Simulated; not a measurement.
# LiH: further runs on the relaxed cell, part 4 of 4

Aim: for LiH, compute bands, density of states and charges, repeat the electronic structure at other levels of theory and relax it again with other functionals.

DFT PBE, scalar-relativistic, plane waves, PAW. Steps at another level of theory say so in their titles or inputs.

### Step 10. Relaxing with PBE+D3(BJ)

input.yaml

```yaml
crystal:
  lattice:
    - [0.0, 2.0033987013, 2.0033987013]
    - [2.0033987013, 0.0, 2.0033987013]
    - [2.0033987013, 2.0033987013, 0.0]
  atoms:
    - { symbol: Li, position: [0.0, 0.0, 0.0] }
    - { symbol: H, position: [0.5, 0.5, 0.5] }
basis:
  ecutwfc: 420
kpoints:
  mp_grid: { grid: [10, 10, 10] }
hamiltonian:
  xc: pbe
  dispersion: d3bj
scf:
  occupations: { method: gaussian, width: 0.02 }
output:
  forces: true
  stress: true
  eigenvalues: true
relax:
  adjacent_minimum: "off"
  f_tol: 0.005
  max_steps: 50
  cell: { stress_tol: 0.05 }
```

Started as:

```console
$ dft run input.yaml --threads 1 --pin off --max-ram 2560MiB --backend cpu --events-out ev --progress --plain --runs-dir out
```

What it wrote:

```text
Warning: RAYON_NUM_THREADS=1 ignored (pool sized by the plan → 1); use --threads N
Engine: dft, aarch64-unknown-linux-gnu
Pseudopotentials: kind: paw
Pseudopotential: Li, paw, valence charge 3, recommended cutoff 420 eV (normal), Li.paw
Pseudopotential: H, paw, valence charge 1, recommended cutoff 420 eV (normal), H.paw
Functional definition: PBE
  parameter kappa = 0.804
  parameter beta = 0.06672455060314922
  exchange = pbe_x(kappa = kappa, mu = beta*pi^2/3)
  correlation = pbe_c(beta = beta)
Crystal: 2 atoms, lattice volume = 16.082 Å³
Basis set: ecut = 420 eV, 331 PW (Γ), exchange–correlation on 40×40×40 points (8 copies of the dense FFT grid, shifted against one another)
Bands: 6, of which v1, the nominal top of the filled ones, is band 2 counted from 1 (1 counted from 0)
Symmetry: 48 space group operations
Space group: Fm-3m (ITA 225), of the structure as read, at distance tolerance 2.5e-5 Å
k-points: 47 of 1000
Non-local potential: Li, projectors of the file, l = 0: 3, l = 1: 2, l = 2: 1
Non-local potential: H, projectors of the file, l = 0: 2, l = 1: 1
PAW form: soft (Blöchl's): semilocal exchange-correlation on the pseudo side does not see the compensation charge
PAW one-centre angular grid: Li, 110 points (default); XC on 64 Gauss nodes
PAW one-centre angular grid: H, 110 points (default); XC on 64 Gauss nodes
Initial density: superposition of atomic densities (neutral atoms: chi_scale 0, normalization atom), corrected by the library's trained network
Initial wavefunctions: pseudopotential atomic-orbital guess
Functional: x = pbe(κ = 0.804, μ = 0.2195149727645171), c = pbe(β = 0.06672455060314922)
SCF iter   1: F=—  HF=-221.723996 eV  |F-HF|=—  |Δ(HF+E_count)|=         —  Δρ=9.44e-4  dr2=6.58e-5  ethr=1.77e-3  ⟨swp⟩=5.2  Hψ=2300  notcnv=0
preconditioner: auto → none  [insulator: Δε(μ)=2.971 eV  Ē_g=14.138 eV  σ=0.020 eV  W_gap=1.00  n_scr=0 (ndim 8)  ℏωp=13.1 eV  f_vac=0.000  D(μ)=0.00/eV (n_scr^D=0)  ε∞_Penn≈1.9]
SCF iter   2: F=—  HF=-221.724043 eV  |F-HF|=—  |Δ(HF+E_count)|=   4.72e-5  Δρ=4.14e-4  dr2=1.17e-5  ethr=1.64e-6  ⟨swp⟩=1.9  Hψ=698  notcnv=0
SCF iter   3: F=—  HF=-221.724066 eV  |F-HF|=—  |Δ(HF+E_count)|=   2.33e-5  Δρ=5.69e-5  dr2=3.70e-7  ethr=2.93e-7  ⟨swp⟩=2.0  Hψ=329  notcnv=0
iter 4 did not close the SCF: its close was put off for the readings that it lacked (scf_convergence_deferred on its scf_iter line)
SCF iter   4: F=-221.724067 eV  HF=-221.724067 eV  |F-HF|=8.01e-9  |Δ(HF+E_count)|=   7.03e-7  Δρ=9.69e-6  dr2=1.03e-8  ethr=9.24e-9  ⟨swp⟩=2.0  Hψ=329  notcnv=0
iter 5 did not close the SCF: its close was put off for the readings that it lacked (scf_convergence_deferred on its scf_iter line)
SCF iter   5: F=-221.724067 eV  HF=-221.724067 eV  |F-HF|=4.99e-11  |Δ(HF+E_count)|=   5.25e-9  Δρ=1.65e-6  dr2=2.18e-10  ethr=2.58e-10  ⟨swp⟩=2.0  Hψ=359  notcnv=0
SCF iter   6: F=-221.724067 eV  HF=-221.724067 eV  |F-HF|=8.81e-13  |Δ(HF+E_count)|=  2.97e-11  Δρ=1.40e-7  dr2=3.21e-12  ethr=5.45e-12  ⟨swp⟩=1.0  Hψ=799  notcnv=0
SCF 1 converged in 6 iterations: F = -221.724067 eV  dr2 = 3.21e-12
relax step   1: F+E_penalty+E_count = -221.72406717 eV  Δ(F+E_penalty+E_count) = +0.000e0 eV  max|allowed force component| = 5.649e-31 eV/Å  Δτ_max = 0.0000 Å  P = -3.405 GPa  Ω = 16.082 Å³  (6 SCF iters, dr2 threshold 1.00e-7 eV, accepted)
Crystal: 2 atoms, lattice volume = 15.037 Å³
Basis set: ecut = 420 eV, 283 PW (Γ), exchange–correlation on 40×40×40 points (8 copies of the dense FFT grid, shifted against one another)
Initial density: handed on by an earlier stage of this run
Initial wavefunctions: those handed on with the density
iter 1 solved again at ethr=6.87e-5 eV; its pass at ethr=3.10e-3 eV (dr2=2.75e-3 eV) is discarded
SCF iter   1: F=—  HF=-221.741302 eV  |F-HF|=—  |Δ(HF+E_count)|=         —  Δρ=4.53e-3  dr2=2.75e-3  ethr=6.87e-5  ⟨swp⟩=1.0  Hψ=2902  notcnv=0
preconditioner: auto → none  [insulator: Δε(μ)=2.976 eV  Ē_g=14.762 eV  σ=0.020 eV  W_gap=1.00  n_scr=0 (ndim 8)  ℏωp=13.5 eV  f_vac=0.000  D(μ)=0.00/eV (n_scr^D=0)  ε∞_Penn≈1.8]
SCF iter   2: F=—  HF=-221.740295 eV  |F-HF|=—  |Δ(HF+E_count)|=   1.01e-3  Δρ=1.48e-3  dr2=3.19e-4  ethr=6.87e-5  ⟨swp⟩=2.0  Hψ=388  notcnv=0
SCF iter   3: F=—  HF=-221.740146 eV  |F-HF|=—  |Δ(HF+E_count)|=   1.50e-4  Δρ=1.30e-4  dr2=9.28e-7  ethr=7.99e-6  ⟨swp⟩=2.0  Hψ=339  notcnv=0
SCF iter   4: F=—  HF=-221.740135 eV  |F-HF|=—  |Δ(HF+E_count)|=   1.01e-5  Δρ=5.71e-6  dr2=3.82e-9  ethr=5.00e-9  ⟨swp⟩=5.0  Hψ=1410  notcnv=0
SCF iter   5: F=-221.740135 eV  HF=-221.740135 eV  |F-HF|=4.82e-11  |Δ(HF+E_count)|=   1.67e-9  Δρ=6.13e-7  dr2=2.65e-11  ethr=9.56e-11  ⟨swp⟩=1.4  Hψ=770  notcnv=0
SCF 2 converged in 5 iterations: F = -221.740135 eV  dr2 = 2.65e-11
relax step   2: F+E_penalty+E_count = -221.74013547 eV  Δ(F+E_penalty+E_count) = -1.607e-2 eV  max|allowed force component| = 3.677e-31 eV/Å  Δτ_max = 0.0000 Å  P = -1.164 GPa  Ω = 15.037 Å³  energy of the carried Pulay correction = +8.066e-4 eV  (5 SCF iters, dr2 threshold 2.00e-7 eV, accepted)
Crystal: 2 atoms, lattice volume = 14.547 Å³
iter 1 solved again at ethr=1.82e-5 eV; its pass at ethr=3.10e-3 eV (dr2=7.28e-4 eV) is discarded
SCF iter   1: F=—  HF=-221.742452 eV  |F-HF|=—  |Δ(HF+E_count)|=         —  Δρ=2.38e-3  dr2=7.25e-4  ethr=1.82e-5  ⟨swp⟩=1.0  Hψ=2764  notcnv=0
preconditioner: auto → none  [insulator: Δε(μ)=2.924 eV  Ē_g=15.050 eV  σ=0.020 eV  W_gap=1.00  n_scr=0 (ndim 8)  ℏωp=13.8 eV  f_vac=0.000  D(μ)=0.00/eV (n_scr^D=0)  ε∞_Penn≈1.8]
SCF iter   2: F=—  HF=-221.742188 eV  |F-HF|=—  |Δ(HF+E_count)|=   2.63e-4  Δρ=7.86e-4  dr2=8.62e-5  ethr=1.81e-5  ⟨swp⟩=1.4  Hψ=299  notcnv=0
SCF iter   3: F=—  HF=-221.742139 eV  |F-HF|=—  |Δ(HF+E_count)|=   4.90e-5  Δρ=7.11e-5  dr2=2.50e-7  ethr=2.15e-6  ⟨swp⟩=1.7  Hψ=317  notcnv=0
SCF iter   4: F=-221.742139 eV  HF=-221.742139 eV  |F-HF|=4.86e-10  |Δ(HF+E_count)|=   1.11e-7  Δρ=4.45e-6  dr2=2.60e-9  ethr=5.00e-9  ⟨swp⟩=4.2  Hψ=1382  notcnv=0
SCF 3 converged in 4 iterations: F = -221.742139 eV  dr2 = 2.60e-9
relax step   3: F+E_penalty+E_count = -221.74213937 eV  Δ(F+E_penalty+E_count) = -2.004e-3 eV  max|allowed force component| = 9.368e-31 eV/Å  Δτ_max = 0.0000 Å  P = +0.146 GPa  Ω = 14.547 Å³  energy of the carried Pulay correction = +1.204e-3 eV  (4 SCF iters, dr2 threshold 2.00e-7 eV, accepted)
Crystal: 2 atoms, lattice volume = 14.600 Å³
iter 1 solved again at ethr=2.21e-7 eV; its pass at ethr=3.10e-3 eV (dr2=8.82e-6 eV) is discarded
SCF iter   1: F=—  HF=-221.742132 eV  |F-HF|=—  |Δ(HF+E_count)|=         —  Δρ=2.61e-4  dr2=8.81e-6  ethr=2.21e-7  ⟨swp⟩=1.0  Hψ=2596  notcnv=0
preconditioner: auto → none  [insulator: Δε(μ)=2.901 eV  Ē_g=15.003 eV  σ=0.020 eV  W_gap=1.00  n_scr=0 (ndim 8)  ℏωp=13.7 eV  f_vac=0.000  D(μ)=0.00/eV (n_scr^D=0)  ε∞_Penn≈1.8]
SCF iter   2: F=—  HF=-221.742119 eV  |F-HF|=—  |Δ(HF+E_count)|=   1.30e-5  Δρ=8.70e-5  dr2=1.06e-6  ethr=2.20e-7  ⟨swp⟩=1.0  Hψ=284  notcnv=0
SCF iter   3: F=-221.742119 eV  HF=-221.742119 eV  |F-HF|=2.50e-9  |Δ(HF+E_count)|=   5.01e-7  Δρ=7.90e-6  dr2=3.01e-9  ethr=1.33e-9  ⟨swp⟩=2.4  Hψ=854  notcnv=0
SCF 4 converged in 3 iterations: F = -221.742119 eV  dr2 = 3.01e-9
relax step   4: F+E_penalty+E_count = -221.74211898 eV  Δ(F+E_penalty+E_count) = +2.038e-5 eV  max|allowed force component| = 7.503e-31 eV/Å  Δτ_max = 0.0000 Å  P = -0.005 GPa  Ω = 14.600 Å³  energy of the carried Pulay correction = +1.161e-3 eV  (3 SCF iters, dr2 threshold 5.32e-8 eV, accepted)
Initial wavefunctions: pseudopotential atomic-orbital guess (no wavefunctions were taken with the density)
iter 1 solved again at ethr=1.67e-8 eV; its pass at ethr=3.10e-3 eV (dr2=6.69e-7 eV) is discarded
SCF iter   1: F=—  HF=-221.741176 eV  |F-HF|=—  |Δ(HF+E_count)|=         —  Δρ=2.34e-4  dr2=7.74e-7  ethr=1.67e-8  ⟨swp⟩=2.1  Hψ=3057  notcnv=0
preconditioner: auto → none  [insulator: Δε(μ)=2.903 eV  Ē_g=15.004 eV  σ=0.020 eV  W_gap=1.00  n_scr=0 (ndim 8)  ℏωp=13.7 eV  f_vac=0.000  D(μ)=0.00/eV (n_scr^D=0)  ε∞_Penn≈1.8]
SCF iter   2: F=—  HF=-221.741171 eV  |F-HF|=—  |Δ(HF+E_count)|=   4.88e-6  Δρ=1.18e-4  dr2=1.82e-7  ethr=1.67e-8  ⟨swp⟩=2.0  Hψ=329  notcnv=0
SCF iter   3: F=—  HF=-221.741173 eV  |F-HF|=—  |Δ(HF+E_count)|=   1.91e-6  Δρ=4.73e-6  dr2=3.85e-10  ethr=4.56e-9  ⟨swp⟩=2.0  Hψ=329  notcnv=0
SCF iter   4: F=-221.741173 eV  HF=-221.741173 eV  |F-HF|=1.49e-11  |Δ(HF+E_count)|=   4.20e-9  Δρ=2.06e-7  dr2=2.80e-12  ethr=1.00e-12  ⟨swp⟩=4.8  Hψ=744  notcnv=0
SCF 5 converged in 4 iterations: F = -221.741173 eV  dr2 = 2.80e-12
relax step   5: F+E_penalty+E_count = -221.74117267 eV  Δ(F+E_penalty+E_count) = +9.463e-4 eV  max|allowed force component| = 1.032e-30 eV/Å  Δτ_max = 0.0000 Å  P = -0.046 GPa  Ω = 14.600 Å³  stress off target by 4.63e-2 GPa  SCF on the basis re-selected at this cell (its energy is not comparable with the rows above)  (4 SCF iters)
basis re-selected at this cell: Δ(F+E_penalty+E_count) = +9.463e-4 eV, ΔP = -0.042 GPa vs the last step (what re-selecting the basis moved, of the pressure what is left beyond the Pulay correction that the steps carried, after the strain that the cell walked since its last selection, with what the two solves' SCF thresholds leave and, on support functions, any second-order correction that the steps lacked; it is no measure of the basis error at this ecutwfc). This SCF's stress stands 4.63e-2 GPa from its target on what of the cell is left free (relax.cell.stress_tol is 5.00e-2 GPa) and its largest allowed force component is 1.03e-30 eV/Å (relax.f_tol is 5.00e-3 eV/Å): within both
SCF converged after 4 iterations
Free energy (F): -221.741173 eV
Harris-Foulkes:  -221.741173 eV  (|F-HF|=1.49e-11)
Internal energy: -221.741173 eV  (E = F + TS)
E sigma→0 (E₀):  -221.741173 eV
Fermi energy:    2.737178 eV
--- Per-component energies (eV) ---
  E_band       = -88.255613
  E_kinetic    = 36.830830
  E_local      = -120.930389  (includes V_loc(G=0)·N_el)
  E_nonlocal   = -31.623132
  E_hartree    = 33.704125
  E_xc         = -20.549511
  E_vxc        = -26.546553  (∫ρ·V_xc dr)
  E_paw        = -21.586939  (= ΣΔE_a)
  E_vpaw       = -13.393498  (= ΣTr[D̂ρ^β])
  E_aug_tail   = -0.001117  (compensation charges beyond the density's cutoff)
  E_ewald      = -97.217770
  E_disp       = -0.367270  (pairwise vdW)
  E_smearing   = -0.000000  (= −TS)
  E_closure    = 0.000000  (closes the sum)
  Σ components = -221.741173   (vs F -221.741173, Δ=0.00e0)
--- Forces (eV/Å), atoms counted from 1 ---
  atom   1  Li    -0.00000000     0.00000000    -0.00000000
  atom   2  H      0.00000000    -0.00000000    -0.00000000
  max |Σ_I F_I| component: 2.01e-30 eV/Å
--- Stress (GPa, compression-positive) ---
       -0.046333       0.000000      -0.000000
        0.000000      -0.046333       0.000000
        0.000000      -0.000000      -0.046333
  P = ⅓ Tr σ = -0.0463 GPa (-0.463 kbar)
--- Band table (eV; the first three rows and the last of 47) ---
  k-point 0: bands = ["-42.9078", "-4.5314", "18.6892", "20.1948", "20.1948", "20.1948"]
  k-point 1: bands = ["-42.9014", "-4.3497", "16.9085", "19.2663", "19.7672", "19.7672"]
  k-point 2: bands = ["-42.8847", "-3.8169", "13.3127", "17.9548", "19.0861", "19.0861"]
  k-point 46: bands = ["-42.8203", "1.0287", "5.7566", "7.6973", "13.7640", "20.0257"]
--- Relaxed structure (4 steps of the walk, 4 accepted, 1 SCFs on fresh bases) ---
  F+E_penalty+E_count = -221.74117267 eV   max|allowed force component| = 1.032e-30 eV/Å   (the final SCF, on the basis selected at the relaxed cell)
  cell:  # Å, volume = 14.5996 Å³
    - [-9.55382256167923e-34, 1.9398575116158243, 1.9398575116158245]
    - [1.9398575116158245, -8.506882839295217e-34, 1.9398575116158245]
    - [1.9398575116158245, 1.9398575116158243, -2.774589302287676e-34]
  atoms:
    - { symbol: Li, position: [1.0514561456509211e-35, -6.0083208322861704e-36, -9.012481248434173e-36] }
    - { symbol: H, position: [0.49999999999999994, 0.5, 0.5] }
```

It took 2.5 s on 1 thread of Arm Neoverse V2, shared host; peak memory 0.26 GiB.

The steps of the relaxation:

```csv
step,energy from step 1 (eV/cell),largest force component (eV/Å),pressure (GPa),volume (Å³)
1,0.0000,0.0000,-3.41,16.08
2,-0.0161,0.0000,-1.16,15.04
3,-0.0181,0.0000,0.15,14.55
4,-0.0181,0.0000,0.00,14.60
5,-0.0171,0.0000,-0.05,14.60
```

Step 1 is the start. Step 5 repeats the geometry before it on a plane-wave basis chosen anew for that cell, so its energy need not be comparable with the rows above.

Lengths and angles in the start's conventional setting:

|  | before | after | change |
| --- | --- | --- | --- |
| a (Å) | 4.007 | 3.880 | -3.2 % |
| b (Å) | 4.007 | 3.880 | -3.2 % |
| c (Å) | 4.007 | 3.880 | -3.2 % |
| volume (Å³/atom) | 8.04 | 7.30 | -9.2 % |
| shortest distance (Å) | 2.003 | 1.940 | -3.2 % |
| space group (0.01 Å) | Fm-3m | Fm-3m | same |

The run keeps the 48 symmetry operations of the start, so it could not have lowered the symmetry.

### Step 11. Changing settings: ecutwfc 51.4 Ry

input.yaml

```yaml
crystal:
  lattice:
    - [0.0, 1.9398575116, 1.9398575116]
    - [1.9398575116, 0.0, 1.9398575116]
    - [1.9398575116, 1.9398575116, 0.0]
  atoms:
    - { symbol: Li, position: [0.0, 0.0, 0.0] }
    - { symbol: H, position: [0.5, 0.5, 0.5] }
basis:
  ecutwfc: "51.4 Ry"
kpoints:
  mp_grid: { grid: [10, 10, 10] }
hamiltonian:
  xc: pbe
  dispersion: d3bj
scf:
  occupations: { method: gaussian, width: 0.02 }
output:
  forces: true
  eigenvalues: true
  stress: true
```

Started as:

```console
$ dft run input.yaml --threads 1 --pin off --max-ram 2560MiB --backend cpu --events-out ev --progress --plain --runs-dir out
```

What it wrote:

```text
Warning: RAYON_NUM_THREADS=1 ignored (pool sized by the plan → 1); use --threads N
[... 9 set-up lines as earlier in the session ...]
Crystal: 2 atoms, lattice volume = 14.600 Å³
Basis set: ecut = 699.3326265218916 eV, 609 PW (Γ), exchange–correlation on 48×48×48 points (8 copies of the dense FFT grid, shifted against one another)
Bands: 6, of which v1, the nominal top of the filled ones, is band 2 counted from 1 (1 counted from 0)
[... 1 set-up line as earlier in the session ...]
Space group: Fm-3m (ITA 225), of the structure as read, at distance tolerance 2.4e-5 Å
k-points: 47 of 1000
[... 8 set-up lines as earlier in the session ...]
SCF iter   1: F=—  HF=-221.743002 eV  |F-HF|=—  |Δ(HF+E_count)|=         —  Δρ=9.03e-4  dr2=6.29e-5  ethr=1.77e-3  ⟨swp⟩=5.5  Hψ=2336  notcnv=0
preconditioner: auto → none  [insulator: Δε(μ)=2.891 eV  Ē_g=14.998 eV  σ=0.020 eV  W_gap=1.00  n_scr=0 (ndim 8)  ℏωp=13.7 eV  f_vac=0.000  D(μ)=0.00/eV (n_scr^D=0)  ε∞_Penn≈1.8]
SCF iter   2: F=—  HF=-221.743055 eV  |F-HF|=—  |Δ(HF+E_count)|=   5.32e-5  Δρ=4.09e-4  dr2=1.21e-5  ethr=1.57e-6  ⟨swp⟩=1.9  Hψ=699  notcnv=0
SCF iter   3: F=—  HF=-221.743076 eV  |F-HF|=—  |Δ(HF+E_count)|=   2.03e-5  Δρ=5.30e-5  dr2=2.78e-7  ethr=3.02e-7  ⟨swp⟩=2.0  Hψ=329  notcnv=0
iter 4 did not close the SCF: its close was put off for the readings that it lacked (scf_convergence_deferred on its scf_iter line)
SCF iter   4: F=-221.743076 eV  HF=-221.743076 eV  |F-HF|=4.64e-9  |Δ(HF+E_count)|=   4.16e-7  Δρ=9.20e-6  dr2=8.28e-9  ethr=6.95e-9  ⟨swp⟩=2.0  Hψ=329  notcnv=0
iter 5 did not close the SCF: its close was put off for the readings that it lacked (scf_convergence_deferred on its scf_iter line)
SCF iter   5: F=-221.743076 eV  HF=-221.743076 eV  |F-HF|=5.53e-11  |Δ(HF+E_count)|=   2.80e-9  Δρ=8.29e-7  dr2=3.98e-11  ethr=2.07e-10  ⟨swp⟩=2.0  Hψ=364  notcnv=0
SCF iter   6: F=-221.743076 eV  HF=-221.743076 eV  |F-HF|=3.13e-13  |Δ(HF+E_count)|=  7.01e-11  Δρ=8.97e-8  dr2=1.09e-12  ethr=1.00e-12  ⟨swp⟩=1.0  Hψ=752  notcnv=0
SCF 1 converged in 6 iterations: F = -221.743076 eV  dr2 = 1.09e-12
SCF converged after 6 iterations
Free energy (F): -221.743076 eV
Harris-Foulkes:  -221.743076 eV  (|F-HF|=3.13e-13)
Internal energy: -221.743076 eV  (E = F + TS)
E sigma→0 (E₀):  -221.743076 eV
Fermi energy:    2.736772 eV
--- Per-component energies (eV) ---
  E_band       = -88.258211
  E_kinetic    = 36.829460
  E_local      = -120.947777  (includes V_loc(G=0)·N_el)
  E_nonlocal   = -31.605875
  E_hartree    = 33.706615
  E_xc         = -20.547285
  E_vxc        = -26.543745  (∫ρ·V_xc dr)
  E_paw        = -21.593128  (= ΣΔE_a)
  E_vpaw       = -13.403460  (= ΣTr[D̂ρ^β])
  E_aug_tail   = -0.000046  (compensation charges beyond the density's cutoff)
  E_ewald      = -97.217770
  E_disp       = -0.367270  (pairwise vdW)
  E_smearing   = -0.000000  (= −TS)
  E_closure    = 0.000000  (closes the sum)
  Σ components = -221.743076   (vs F -221.743076, Δ=0.00e0)
--- Forces (eV/Å), atoms counted from 1 ---
  atom   1  Li    -0.00000000     0.00000000     0.00000000
  atom   2  H      0.00000000    -0.00000000    -0.00000000
  max |Σ_I F_I| component: 1.09e-30 eV/Å
--- Stress (GPa, compression-positive) ---
       -0.070626      -0.000000       0.000000
        0.000000      -0.070626       0.000000
        0.000000       0.000000      -0.070626
  P = ⅓ Tr σ = -0.0706 GPa (-0.706 kbar)
--- Band table (eV; the first three rows and the last of 47) ---
  k-point 0: bands = ["-42.9088", "-4.5316", "18.6837", "20.1936", "20.1936", "20.1936"]
  k-point 1: bands = ["-42.9024", "-4.3498", "16.9063", "19.2635", "19.7663", "19.7663"]
  k-point 2: bands = ["-42.8857", "-3.8170", "13.3116", "17.9517", "19.0852", "19.0852"]
  k-point 46: bands = ["-42.8214", "1.0283", "5.7556", "7.6963", "13.7631", "20.0234"]
```

Run time: 0.74 s. Hardware: 1 thread of Arm Neoverse V2, shared host; peak memory 0.25 GiB.

```tsv
run	ending	energy change	pressure (GPa)	gap (eV)	force (eV/Å)	cycles	time
step 10	converged	0	0.0	2.90	0.00	-	2.5 s
variant	converged	-1.0 meV/atom	-0.1	2.90	0.00	6	0.74 s
```

Changing the cutoff moves the energy by -1.0 meV/atom. More plane waves (699.333 against 420 eV) lower the energy, so the reference carries about that much basis error.

### Step 12. Relaxed cells side by side

Lengths are those of the vectors of the cell that was run.

```tsv
functional	a (Å)	b (Å)	c (Å)	volume (Å³/atom)	against the listed cell	gap on the mesh (eV)
PBE	2.833	2.833	2.833	8.04	-4.8 %	2.98
PBEsol	2.814	2.814	2.814	7.88	-6.7 %	2.73
PBE+D3(BJ)	2.743	2.743	2.743	7.30	-13.6 %	2.90
```

### Step 13. Outcome

This closing draws on all 4 parts.

| quantity | value |
| --- | --- |
| gap | 2.98 eV, direct on the path |
| Bader charges | Li +0.85, H -0.85 e |
| gap (r2SCAN) | 3.63 eV, direct on the path |
| Bader charges (r2SCAN) | Li +0.87, H -0.87 e |
| gap over the zone (r2SCAN) | 3.63 eV, direct |
| valence top, conduction bottom (fractional k) (r2SCAN) | (0.000, 0.500, 0.500), (0.000, 0.500, 0.500) |
| hole masses (r2SCAN) | 0.17 to 4.17 m0 along the directions sampled |
| electron masses (r2SCAN) | 0.13 to 0.98 m0 along the directions sampled |
| gap (LDA) | 2.61 eV, direct on the path |
| Bader charges (LDA) | Li +0.84, H -0.84 e |
| step 7, run with starting moments, spin_polarized true (against step 6) | 0.0 meV/atom |
| step 11, run with ecutwfc 51.4 Ry (against step 10) | -1.0 meV/atom |

In words: The gap is 2.98 eV, with the valence top at X and the conduction bottom at X on the path. Of the projected weight, the top eV of the valence band is H 1s (97 %). Bader charges of up to 0.9 e point to largely ionic bonding. The gap runs from 2.61 eV with LDA to 3.63 eV with r2SCAN. At this fixed cell LDA gives -2.7 GPa, so it would relax to a smaller volume. The volumes rise in the order PBE+D3(BJ), PBEsol, PBE, over 10.2 %. PBE comes nearest to the reported cell (-4.8 %). A measured lattice constant a of LiH is 4.083 Å (a printed reference work, textbook); the calculated 3.980 Å misses it by -2.5 %. That is the cell relaxed with PBEsol. The calculation is for a static lattice.
